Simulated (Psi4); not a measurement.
# CH3F (fluoromethane) at M06-2X/cc-pVTZ (density fitting with def2-universal-jkfit, sweep point 3)

Aim: the vertical electron affinity of CH3F (fluoromethane) at M06-2X/cc-pVTZ (density fitting with def2-universal-jkfit, sweep point 3), from 2 runs. 

The calculation is run with Psi4 1.11.

5 further runs of the same task are left out: 3 that didn't finish, 2 set aside as unsound or not needed.

**What is known from experiment.**

The species is fluoromethane, a symmetric top of C₃ᵥ symmetry, and most of the values are compiled ones from reference works. The compiled geometry has a C–F bond of 1.383 Å, a C–H bond of 1.100 Å and an H–C–H angle of 110.6° [6]; a rounded C–F length of 139 pm is also tabulated [10]. Hard X-ray diffraction on the fluid near and above its critical point gave a C–F distance of 1.416 ± 0.008 Å, independent of density [9]. This distance, called an equilibrium one in the source, comes from a Debye-equation fit with a separate displacement parameter [9]. It exceeds the compiled 1.383 Å by 0.033 Å, about four times its stated uncertainty, and is unusually long for this molecule, so it is a poor reference for the free-molecule geometry. The rotational constant B, perpendicular to the symmetry axis, is 25536.12 MHz [8]. An older microwave value of 0.851204 cm⁻¹ [7] is about 0.07% lower on conversion; the former is preferred because it matches the well-established ground-state constant.

The C–F stretch ν₃ of the isolated monomer lies at 1048.6 cm⁻¹ in the infrared [13]. An older compiled value puts the CH₃ deformation ν₂ at 1468 cm⁻¹ [14], but this figure is closer to the degenerate deformation ν₅, which lies slightly above ν₂, so the assignment is doubtful. The electric dipole moment is given as 6.19 × 10⁻³⁰ C m [1], 1.85 D [2] and 1.858 D [3], which agree to within 0.01 D. The mean static polarisability, from the dielectric constant, is 3.30 × 10⁻⁴⁰ C² m² J⁻¹ [1].

Photoelectron spectroscopy gives an adiabatic ionisation energy of 12.54 eV and a vertical one of 13.05 eV for the 2e orbital [4]; another compilation has 12.47 eV for the first ionisation energy [5]. The vertical value is the one to set beside a calculation at the fixed geometry of the neutral molecule. Core-level binding energies from X-ray photoelectron spectroscopy are 293.6 ± 0.2 eV for C 1s and 692.4 ± 0.2 eV for F 1s [11]. The proton affinity is 598.9 kJ/mol [12], and the C–F bond strength, for dissociation into CH₃ and F, is 460 kJ/mol [10]. Relative to a static calculation, anharmonicity lowers the C–F stretch by roughly 20–30 cm⁻¹, zero-point energy lowers the bond strength by roughly 25 kJ/mol, and the dielectric polarisability includes a positive vibrational part beyond the electronic one.

The compiled ¹H NMR shifts of the methyl protons are 4.26 ppm [18], 4.3 ppm [17] and 4.5 ppm [16], and the geminal ²J(H–H) coupling is −9.6 Hz [15]; these are suited only to coarse comparison.

Sources

[1] a printed reference work, on molecular polarisabilities and hyperpolarisabilities of small molecules
[2] a printed reference work, on gas-phase electric dipole moments of small molecules
[3] a printed reference work, on permittivity and dipole moments of gases
[4] a printed reference work, on ionization energies of small gas-phase molecules
[5] a printed reference work, on gas-phase proton affinities and ionisation energies
[6] a printed reference work, on calculated and experimental geometries of small molecules
[7] a printed reference work, on microwave rotational spectroscopy of symmetric top molecules
[8] a printed reference work, on rotational energy levels of symmetric rotor molecules
[9] "The structure of fluid trifluoromethane and methylfluoride" (2000, arXiv:cond-mat/0006157)
[10] a printed reference work, on naming, properties and preparation of alkyl halides
[11] a printed reference work, on core-level binding energies of small gas molecules
[12] a printed reference work, on gas-phase proton affinities of small molecules
[13] a printed reference work, on infrared predissociation spectroscopy of size-selected molecular clusters
[14] a printed reference work, on photoelectron spectra of fluoromethanes and halogenated ethane
[15] a printed reference work, on geminal proton coupling constants in NMR spectroscopy
[16] a printed reference work, on proton NMR chemical shifts of organic groups
[17] a printed reference work, on proton NMR shifts, units and azeotrope tables
[18] a printed reference work, on proton NMR chemical shifts and substituent effects

The runs below aren't set against these values.

## Step 1: Starting point

CH3F: 5 atoms, total charge 0, spin state singlet. SMILES: `CF`. Geometry: relaxed at PBE0-D4/def2-TZVP.

Bond lengths: C1–F2 1.376 Å, C1–H3 1.092 Å, C1–H4 1.092 Å, C1–H5 1.092 Å. Angles: F2–C1–H3 109.1°, F2–C1–H4 109.1°, F2–C1–H5 109.1°, H3–C1–H4 109.9°, H3–C1–H5 109.9°, H4–C1–H5 109.9°.

## Step 2: A single-point energy at M06-2X/cc-pVTZ (density fitting with def2-universal-jkfit, sweep point 3)

Contents of calc.in:

```
memory 1600 MB

molecule {
  0 1
  C     -0.09580911     0.06217199     0.01473986
  F      2.06754935    -1.34265041    -0.31860782
  H     -1.73609139    -1.18466931    -0.10960412
  H     -0.19804330     1.50422200    -1.45886857
  H     -0.03741658     0.96092573     1.87215167
  units au
  symmetry c1
}

set puream true
set scf_type df
set dft_radial_points 99
set dft_spherical_points 590
set df_basis_scf def2-universal-jkfit

e_tot = energy('m06-2x/cc-pVTZ')
```

Started as:

```console
$ psi4 -n 1 calc.in calc.out
```

calc.out:

```text
[...]
  Running in c1 symmetry.
[...]
  Nuclear repulsion =   37.451250130287569
[...]
  Multiplicity = 1
[...]
  Nalpha       = 9
  Nbeta        = 9
[...]
    Number of basis functions: 102
[...]
   @DF-RKS iter   1:  -139.67570716588693   -4.11319e-01   3.74458e-03 DIIS/ADIIS
[...]
   @DF-RKS iter   7:  -139.73885976510024   -3.88336e-08   2.05014e-07 DIIS
[...]
    Orbital Energies [Eh]
    ---------------------
    Doubly Occupied:
       1A    -25.220435     2A    -10.608555     3A     -1.334983
       4A     -0.798085     5A     -0.571888     6A     -0.571874
       7A     -0.568452     8A     -0.424939     9A     -0.424921
[...]
  @DF-RKS Final Energy:  -139.73885976510024
   => Energetics <=
    Nuclear Repulsion Energy =             37.4512501302875691
    One-Electron Energy =                -266.6158803387405101
    Two-Electron Energy =                  97.5766594116687287
    DFT Exchange-Correlation Energy =      -8.1508889683160231
    Empirical Dispersion Energy =           0.0000000000000000
    VV10 Nonlocal Energy =                  0.0000000000000000
    Total Energy =                       -139.7388597651002158
[...]
 Multipole Moments:
 ------------------------------------------------------------------------------------
     Multipole            Electronic (a.u.)      Nuclear  (a.u.)        Total (a.u.)
 ------------------------------------------------------------------------------------
 L = 1.  Multiply by 2.5417464519 to convert [e a0] to [Debye]
 Dipole X            :          2.4632173           -3.0609235           -0.5977062
 Dipole Y            :         -1.5997276            1.9878344            0.3881068
 Dipole Z            :         -0.3795250            0.4716312            0.0921062
 Magnitude           :                                                    0.7185841
[...]
```

Wall time 14 s (1 thread of Intel Xeon 6975P-C (Granite Rapids), shared host); peak memory 1.2 GiB.

## Step 3: The doublet anion

Contents of ch3f.dat:

```
memory 1600 MB

molecule mol {
  -1 2
  C     -0.09580911     0.06217199     0.01473986
  F      2.06754935    -1.34265041    -0.31860782
  H     -1.73609139    -1.18466931    -0.10960412
  H     -0.19804330     1.50422200    -1.45886857
  H     -0.03741658     0.96092573     1.87215167
  units bohr
  symmetry c1
}

set reference uks
set puream true
set scf_type df
set dft_radial_points 99
set dft_spherical_points 590
set df_basis_scf def2-universal-jkfit
set maxiter 100

energy("m06-2x/cc-pVTZ")
```

Started as:

```console
$ psi4 -i ch3f.dat -o ch3f.out -n 1
```

ch3f.out:

```text
[...]
  Running in c1 symmetry.
[...]
  Nuclear repulsion =   37.451250130287569
[...]
  Multiplicity = 2
[...]
  Nalpha       = 10
  Nbeta        = 9
[...]
    Number of basis functions: 102
[...]
   @DF-UKS iter   1:  -139.31615745314610   -5.17696e-02   6.82972e-03 DIIS/ADIIS
[...]
   @DF-UKS iter  11:  -139.62618573807202   -2.64803e-08   4.30640e-07 DIIS
[...]
   @S^2 Observed:                7.505840059E-01
[...]
    Orbital Energies [Eh]
    ---------------------
    Alpha Occupied:
       1A    -25.017476     2A    -10.370287     3A     -1.132278
       4A     -0.578875     5A     -0.360864     6A     -0.360041
       7A     -0.360030     8A     -0.206403     9A     -0.206382
      10A      0.146415
    Alpha Virtual:
      11A      0.305085    12A      0.305087    13A      0.323590
      14A      0.459427    15A      0.459430    16A      0.587542
      17A      0.669450    18A      0.669923    19A      0.669955
      20A      0.699644    21A      0.812066    22A      0.812077
      23A      0.901003    24A      1.081611    25A      1.081616
[...]
  @DF-UKS Final Energy:  -139.62618573807202
   => Energetics <=
    Nuclear Repulsion Energy =             37.4512501302875691
    One-Electron Energy =                -270.3563462368928754
    Two-Electron Energy =                 101.5176884330945342
    DFT Exchange-Correlation Energy =      -8.2387780645612505
    Empirical Dispersion Energy =           0.0000000000000000
    VV10 Nonlocal Energy =                  0.0000000000000000
    Total Energy =                       -139.6261857380720244
[...]
 Multipole Moments:
 ------------------------------------------------------------------------------------
     Multipole            Electronic (a.u.)      Nuclear  (a.u.)        Total (a.u.)
 ------------------------------------------------------------------------------------
 L = 1.  Multiply by 2.5417464519 to convert [e a0] to [Debye]
 Dipole X            :          4.2353180           -3.0609235            1.1743945
 Dipole Y            :         -2.7506153            1.9878344           -0.7627809
 Dipole Z            :         -0.6526032            0.4716312           -0.1809720
 Magnitude           :                                                    1.4120156
[...]
```

Run time: 29 s. Hardware: 1 thread of Intel Xeon 6975P-C (Granite Rapids), shared host; peak memory 1.2 GiB.

## Step 4: What came out

Level: M06-2X/cc-pVTZ (density fitting with def2-universal-jkfit, sweep point 3).

| quantity | value |
| --- | --- |
| singlet CH3F: total energy | -139.73886 Eh |
| singlet CH3F: dipole moment | 1.83 D |
| singlet CH3F: HOMO energy | -11.56 eV |
| singlet CH3F: LUMO energy | 2.11 eV |
| singlet CH3F: HOMO–LUMO gap | 13.67 eV |
| doublet anion: total energy | -139.62619 Eh |
| doublet anion: HOMO energy (highest over α and β) | 3.98 eV |
| doublet anion: LUMO energy (lowest over α and β) | 5.30 eV |
| doublet anion: ⟨S²⟩ | 0.751 |
| vertical electron affinity (to the doublet anion) | -3.066 eV |

**Reading.** The anion lies 3.07 eV (296 kJ/mol) above the neutral: the electron isn't bound at this level, and such a value depends on the basis. Without diffuse functions anions come out too high. The HOMO (doublet anion) lies at positive energy, 3.98 eV; only total energies tell whether the electron is bound.
